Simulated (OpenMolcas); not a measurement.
# A workflow on LiH (SMILES [LiH])

Wanted: the energy (UHF/6-31G**), then the energy (CASSCF(2,2)/6-31G**), then a single-point energy (CASPT2(2,2)/6-31G**), then the energy (SC-NEVPT2(2,2)/6-31G**), then the energy (MRCI(2,2)/6-31G**) of LiH. 

Program for the calculation: OpenMolcas 26.06.

**What is known from experiment.**

Lithium hydride, LiH, free molecule: measured properties

For the X ¹Σ⁺ ground state, reference works give an equilibrium bond length of 1.596 Å [7], with 1.59535 Å [9] and 1.60 Å [10] as further compiled values. The harmonic wavenumber ω_e is 1405.6 cm⁻¹ [7] or 1405.7 cm⁻¹ [6], and the rotational constant B_e is 7.514 cm⁻¹ [7]. Taken with the bond length, this B_e fits ⁷LiH. A rotational constant given simply as B, 7.51 cm⁻¹ [8], matches B_e and not the slightly smaller constant of the vibrational ground level.

The compiled dipole moments are 5.884 D [11], 5.88 D [10] and −5.882 D [12]. The last follows a convention in which a positive sign would put the negative charge on lithium [12], so its minus sign means Li⁺H⁻.

Three lines of the A ¹Σ⁺ – X ¹Σ⁺ system of ⁷LiH were measured by laser-induced fluorescence in a cold supersonic beam, with lithium supplied by laser ablation [5]. From v″ = 0 to v′ = 3, R(0) lies at 805798.1 GHz and R(1) at 805702.4 GHz; from v″ = 1 to v′ = 6, R(0) lies at 797837.6 GHz [5]. The wavemeter's absolute accuracy was ±0.6 GHz, and the frequencies agree with earlier tabulated ones or, for untabulated lines, with values from Dunham coefficients [5]. Each is a transition between single rovibrational levels, to be compared with a calculated level difference and not with a vertical excitation energy.

The compiled energy for dissociation into gaseous atoms is 56 kcal/mol at 0 K [3], and the bond enthalpy at 298 K is 56.91 ± 0.01 kcal/mol [1]. The zero-point energy, about 2 kcal/mol, has to be added to the 0 K value before it is compared with a calculated well depth. The standard enthalpy of formation of the gas is 139.2 kJ/mol [15], which is consistent with the 298 K bond enthalpy.

The compiled electron affinity is 0.342 ± 0.012 eV [4]. Two further compiled values belong to the deuterated molecule, LiD: a first ionization energy of 7.7 ± 0.1 eV [13], and a quadrupole coupling eqQ at the deuteron of 0.033 ± 0.001 MHz, from molecular beam resonance [14]. The isotope shift of the ionization energy is well below the quoted uncertainty.

One compiled dissociation energy, 2.43 eV, is labelled as a room-temperature value [2]. The label is doubtful, since the figure matches the 0 K energy and falls below the 298 K enthalpy.

Sources

[1] a printed reference work, on ionic radii and diatomic bond strengths tables
[2] a printed reference work, on covalent bonding in s-state diatomic molecules
[3] a printed reference work, on heats of formation and dissociation energies
[4] a printed reference work, on electron affinities of molecules and radicals
[5] "A supersonic beam of cold lithium hydride molecules" (2006, arXiv:physics/0612163)
[6] a printed reference work, on ab initio calculations of small molecule properties
[7] a printed reference work, on spectroscopic constants of diatomic molecules
[8] a printed reference work, on rotational energy levels and spectroscopy of linear molecules
[9] a printed reference work, on spectroscopic constants of diatomic molecules
[10] a printed reference work, on bond lengths and dipole moments of small molecules
[11] a printed reference work, on electric dipole moments of small molecules
[12] a printed reference work, on semiempirical orbital calculations compared with observed diatomic molecules
[13] a printed reference work, on gas-phase ionization energies and ion formation enthalpies
[14] a printed reference work, on hyperfine interactions from molecular beam resonance spectroscopy
[15] a printed reference work, on thermodynamic formation data for lead, lithium, magnesium compounds

The runs below aren't set against these values.

## 1. The structure to begin with

LiH: 2 atoms, total charge 0, spin state singlet. SMILES: `[LiH]`. The Li1–H2 distance was set to 3.191 Å, away from the relaxed value.

## 2. The energy at UHF/6-31G(d,p) (spherical functions) (run 1)

Contents of step1.input:

```
&GATEWAY
  BasLib = $CurrDir
  BasisSet
  Li.6-31Gss....
  Li1 0.000000 0.000000 -1.595700 angstrom
  End of Basis
  BasisSet
  H.6-31Gss....
  H2 0.000000 0.000000 1.595700 angstrom
  End of Basis

&SEWARD

&SCF
  UHF
  Scramble = 0.25
  PrOrbitals = 1 1
```

The basis set 6-31G** is read from a file made from the Basis Set Exchange's data (not shown).

Run with:

```bash
$ export MOLCAS_MEM=1860
$ pymolcas step1.input > step1.log
```

The program printed:

```text
--- Start Module: gateway ---
[...]
--- Stop Module: gateway /rc=_RC_ALL_IS_WELL_ ---
--- Start Module: seward ---
[...]
      Basis functions           19
--- Stop Module: seward /rc=_RC_ALL_IS_WELL_ ---
--- Start Module: scf ---
[...]
       Convergence after  14 Iterations
[...]
::    Total SCF energy                                 -7.9332996689
[...]
      Total spin, S                                     0.5701754904
[...]
      Total electronic charge=    4.000000
      Total            charge=   -0.000000
[...]
      Dipole Moment (debye):
      Origin of the operator (angstrom)=    0.0000    0.0000   -1.1948
                   X=  2.4453E-15               Y= -3.4762E-14               Z= -1.3164E+00           Total=  1.3164E+00
      Quadrupole Moment (debye*angstrom):
[...]
--- Stop Module: scf /rc=_RC_ALL_IS_WELL_ ---
[...]
```

Run time: 1.8 s. Hardware: 1 thread of Arm Neoverse V1, shared host; peak memory 0.37 GiB.

## 3. The energy at CASSCF(2,2)/6-31G(d,p) (spherical functions) (run 2)

Contents of step2.inp:

```
&GATEWAY
BASLIB=$CurrDir
BASISSET
Li.6-31Gss....
Li1 0.000000 0.000000 -1.595700 angstrom
End of Basis
BASISSET
H.6-31Gss....
H2 0.000000 0.000000 1.595700 angstrom
End of Basis
&SEWARD
&RASSCF
FILEORB=$CurrDir/step1.UnaOrb
SPIN=1
NACTEL=2 0 0
INACTIVE=1
RAS2=2
ORBLISTING=Nothing
ORBAPPEAR=Compact
```

The basis set 6-31G** is read from a file made from the Basis Set Exchange's data (not shown).

Run with:

```bash
$ export MOLCAS_MEM=1860
$ pymolcas step2.inp > step2.log
```

The program printed:

```text
--- Start Module: gateway ---
[...]
--- Stop Module: gateway /rc=_RC_ALL_IS_WELL_ ---
--- Start Module: seward ---
[...]
      Basis functions           19
--- Stop Module: seward /rc=_RC_ALL_IS_WELL_ ---
--- Start Module: rasscf ---
[...]
      Number of active orbitals                  2
[...]
      Spin quantum number                      0.0
[...]
      Active orbitals                            2
[...]
      Number of CSFs                             3
[...]
      Number of root(s) required                 1
[...]
      Convergence after 12 iterations
[...]
      printout of CI-coefficients larger than  0.05 for root  1
      energy=      -7.943657
      conf/sym  11     Coeff  Weight
             1  20  -0.90713 0.82289
             3  02   0.42084 0.17711
      Natural orbitals and occupation numbers for root  1
      sym 1:   1.645784   0.354216
      ************************************************************************************************************************
      *                                                    Final results                                                     *
[...]
::    RASSCF root number  1 Total energy:     -7.94365655
[...]
      Total electronic charge=    4.000000
      Total            charge=   -0.000000
[...]
      Dipole Moment (debye):
      Origin of the operator (angstrom)=    0.0000    0.0000   -1.1948
                   X= -4.4160E-13               Y=  2.2208E-12               Z= -4.2016E+00           Total=  4.2016E+00
      Quadrupole Moment (debye*angstrom):
[...]
--- Stop Module: rasscf /rc=_RC_ALL_IS_WELL_ ---
[...]
```

Wall time 1.7 s (1 thread of Arm Neoverse V1, shared host); peak memory 0.37 GiB.

## 4. A single-point energy at CASPT2(2,2)/6-31G(d,p) (spherical functions) (run 3)

Contents of step3.inp:

```
&GATEWAY
 BASLIB = $CurrDir
 BASISSET
 Li.6-31Gss....
 Li1 0.000000 0.000000 -1.595700 angstrom
 End of Basis
 BASISSET
 H.6-31Gss....
 H2 0.000000 0.000000 1.595700 angstrom
 End of Basis

&SEWARD

&RASSCF
 FILEORB = $CurrDir/step2.RasOrb
 SPIN = 1
 NACTEL = 2 0 0
 INACTIVE = 1
 RAS2 = 2
 ORBLISTING = Nothing
 ORBAPPEAR = Compact

&CASPT2
 IMAGINARY = 0.1
 FROZEN = 0
```

The basis set 6-31G** is read from a file made from the Basis Set Exchange's data (not shown).

Run with:

```bash
$ export MOLCAS_MEM=1860
$ pymolcas step3.inp > step3.log
```

The program printed:

```text
--- Start Module: gateway ---
[...]
--- Stop Module: gateway /rc=_RC_ALL_IS_WELL_ ---
[...]
      Basis functions           19
[...]
--- Start Module: rasscf ---
[...]
      Number of active orbitals                  2
[...]
      Spin quantum number                      0.0
[...]
      Active orbitals                            2
[...]
      Number of CSFs                             3
[...]
      Number of root(s) required                 1
[...]
      Convergence after  4 iterations
[...]
      printout of CI-coefficients larger than  0.05 for root  1
      energy=      -7.943657
      conf/sym  11     Coeff  Weight
             1  20  -0.90713 0.82289
             3  02   0.42084 0.17711
      Natural orbitals and occupation numbers for root  1
      sym 1:   1.645788   0.354212
      ************************************************************************************************************************
      *                                                    Final results                                                     *
[...]
::    RASSCF root number  1 Total energy:     -7.94365655
[...]
      Total electronic charge=    4.000000
      Total            charge=   -0.000000
[...]
      Dipole Moment (debye):
      Origin of the operator (angstrom)=    0.0000    0.0000   -1.1948
                   X= -3.1216E-13               Y=  2.3935E-12               Z= -4.2017E+00           Total=  4.2017E+00
      Quadrupole Moment (debye*angstrom):
[...]
--- Stop Module: rasscf /rc=_RC_ALL_IS_WELL_ ---
--- Start Module: caspt2 ---
[...]
 ###    WARNING: User changed nr of frozen orbitals.                         ###
 ###############################################################################
[...]
      E2 (Variational):          -0.0016831875
      Total energy:              -7.9453397333
[...]
      Reference weight:           0.99929
[...]
::    CASPT2 Root  1     Total energy:     -7.94533973
[...]
--- Stop Module: caspt2 /rc=_RC_ALL_IS_WELL_ ---
[...]
```

Run time: 1.7 s. Hardware: 1 thread of Arm Neoverse V1, shared host; peak memory 0.37 GiB.

## 5. A single-point energy at SC-NEVPT2(2,2)/6-31G(d,p) (spherical functions) (run 4)

Contents of step4.inp:

```
* HLi NEVPT2
>>> EXPORT MOLCAS_PRINT=2
&GATEWAY
BasLib = $CurrDir
BasisSet
Li.6-31Gss....
Li1 0.000000 0.000000 -1.595700 angstrom
End of Basis
BasisSet
H.6-31Gss....
H2 0.000000 0.000000 1.595700 angstrom
End of Basis
&SEWARD
&RASSCF
FileOrb = $CurrDir/step2.RasOrb
Spin = 1
Nactel = 2 0 0
Inactive = 1
Ras2 = 2
OrbListing = Nothing
OrbAppear = Compact
&CASPT2
SC-NEVPT2
Frozen = 0
```

The basis set 6-31G** is read from a file made from the Basis Set Exchange's data (not shown).

Run with:

```bash
$ export MOLCAS_MEM=1860
$ pymolcas step4.inp > step4.log
```

The program printed:

```text
--- Start Module: gateway ---
[...]
--- Stop Module: gateway /rc=_RC_ALL_IS_WELL_ ---
[...]
      Basis functions           19
[...]
--- Start Module: rasscf ---
[...]
      Number of active orbitals                  2
[...]
      Spin quantum number                      0.0
[...]
      Active orbitals                            2
[...]
      Number of CSFs                             3
[...]
      Number of root(s) required                 1
[...]
      Convergence after  4 iterations
[...]
      printout of CI-coefficients larger than  0.05 for root  1
      energy=      -7.943657
      conf/sym  11     Coeff  Weight
             1  20  -0.90713 0.82289
             3  02   0.42084 0.17711
      Natural orbitals and occupation numbers for root  1
      sym 1:   1.645788   0.354212
      ************************************************************************************************************************
      *                                                    Final results                                                     *
[...]
::    RASSCF root number  1 Total energy:     -7.94365655
[...]
      Total electronic charge=    4.000000
      Total            charge=   -0.000000
[...]
      Dipole Moment (debye):
      Origin of the operator (angstrom)=    0.0000    0.0000   -1.1948
                   X= -3.1216E-13               Y=  2.3935E-12               Z= -4.2017E+00           Total=  4.2017E+00
      Quadrupole Moment (debye*angstrom):
[...]
--- Stop Module: rasscf /rc=_RC_ALL_IS_WELL_ ---
--- Start Module: caspt2 ---
[...]
 ###    WARNING: User changed nr of frozen orbitals.                         ###
 ###############################################################################
[...]
      E2 (Variational):          -0.0014660175
[...]
      E2 (Variational):          -0.0014660079
      Total energy:              -7.9451225538
[...]
      Reference weight:           0.99956
[...]
::    SC-NEVPT2 Root  1     Total energy:     -7.94512255
[...]
--- Stop Module: caspt2 /rc=_RC_ALL_IS_WELL_ ---
[...]
```

Wall time 1.7 s (1 thread of Arm Neoverse V1, shared host); peak memory 0.37 GiB.

## 6. A single-point energy at MRCI(2,2)/6-31G(d,p) (spherical functions) (run 5)

Contents of step5.input:

```
* HLi MRCI
>>> EXPORT MOLCAS_PRINT=2

&GATEWAY
 BasLib = $CurrDir
 BasisSet
 Li.6-31Gss....
 Li1 0.000000 0.000000 -1.595700 angstrom
 End of Basis
 BasisSet
 H.6-31Gss....
 H2 0.000000 0.000000 1.595700 angstrom
 End of Basis

&SEWARD

&RASSCF
 FileOrb = $CurrDir/step2.RasOrb
 Spin = 1
 Nactel = 2 0 0
 Inactive = 1
 Ras2 = 2
 OrbListing = Nothing
 OrbAppear = Compact

&MOTRA
 LumOrb
 Frozen = 0

&GUGA
 Electrons = 4
 Spin = 1
 Inactive = 1
 Active = 2
 CIAll = 1

&MRCI
 SDCI
```

The basis set 6-31G** is read from a file made from the Basis Set Exchange's data (not shown).

Run with:

```bash
$ export MOLCAS_MEM=1860
$ pymolcas step5.input > step5.log
```

The program printed:

```text
--- Start Module: gateway ---
[...]
--- Stop Module: gateway /rc=_RC_ALL_IS_WELL_ ---
[...]
      Basis functions           19
[...]
      Number of active orbitals                  2
[...]
      Spin quantum number                      0.0
[...]
      Active orbitals                            2
[...]
      Number of CSFs                             3
[...]
      Number of root(s) required                 1
[...]
      Convergence after  4 iterations
[...]
      printout of CI-coefficients larger than  0.05 for root  1
      energy=      -7.943657
      conf/sym  11     Coeff  Weight
             1  20  -0.90713 0.82289
             3  02   0.42084 0.17711
      Natural orbitals and occupation numbers for root  1
      sym 1:   1.645788   0.354212
      ************************************************************************************************************************
      *                                                    Final results                                                     *
[...]
::    RASSCF root number  1 Total energy:     -7.94365655
[...]
      Dipole Moment (debye):
      Origin of the operator (angstrom)=    0.0000    0.0000   -1.1948
                   X= -3.1216E-13               Y=  2.3935E-12               Z= -4.2017E+00           Total=  4.2017E+00
      Quadrupole Moment (debye*angstrom):
[...]
      *** WARNING: Default frozen orbitals is overwritten by user input.
      *** Default values:   1
[...]
--- Start Module: guga ---
[...]
--- Stop Module: guga /rc=_RC_ALL_IS_WELL_ ---
--- Start Module: mrci ---
[...]
       (But an ACPF correction will be computed)
       USE THE DEFAULT ACPF G-VALUE GFAC=  0.50000000000000000
[...]
                      CI ENERGY:    -7.94558553
[...]
                ACPF CORRECTION:    -0.00000102
[...]
      Total electronic charge=    4.000000
      Total            charge=   -0.000000
[...]
     ACPF CORRECTION:     -0.00000102
[...]
  CI State   1     Total energy:     -7.94558553     QDav:     -0.00000204     QACPF:     -0.00000102
[...]
--- Stop Module: mrci /rc=_RC_ALL_IS_WELL_ ---
[...]
```

Wall time 1.7 s (1 thread of Arm Neoverse V1, shared host); peak memory 0.37 GiB.

## 7. Results

```
                                                     quantity        value
                             run 1, UHF/6-31G**: total energy  -7.93330 Eh
                            run 1, UHF/6-31G**: dipole moment       1.32 D
                              run 1, UHF/6-31G**: HOMO energy     -5.40 eV
                              run 1, UHF/6-31G**: LUMO energy      0.41 eV
                            run 1, UHF/6-31G**: HOMO–LUMO gap      5.81 eV
                                     run 1, UHF/6-31G**: ⟨S²⟩        0.895
                     run 2, CASSCF(2,2)/6-31G**: total energy  -7.94366 Eh
   run 2, CASSCF(2,2)/6-31G**: dipole moment (CASSCF density)       4.20 D
                     run 3, CASPT2(2,2)/6-31G**: total energy  -7.94534 Eh
   run 3, CASPT2(2,2)/6-31G**: dipole moment (CASSCF density)       4.20 D
                  run 4, SC-NEVPT2(2,2)/6-31G**: total energy  -7.94512 Eh
run 4, SC-NEVPT2(2,2)/6-31G**: dipole moment (CASSCF density)       4.20 D
                       run 5, MRCI(2,2)/6-31G**: total energy  -7.94559 Eh
     run 5, MRCI(2,2)/6-31G**: dipole moment (CASSCF density)       4.20 D
```

**Reading.** ⟨S²⟩ (run 1, UHF/6-31G**) is 0.90 where a pure singlet has 0.00: the reference is spin-contaminated.
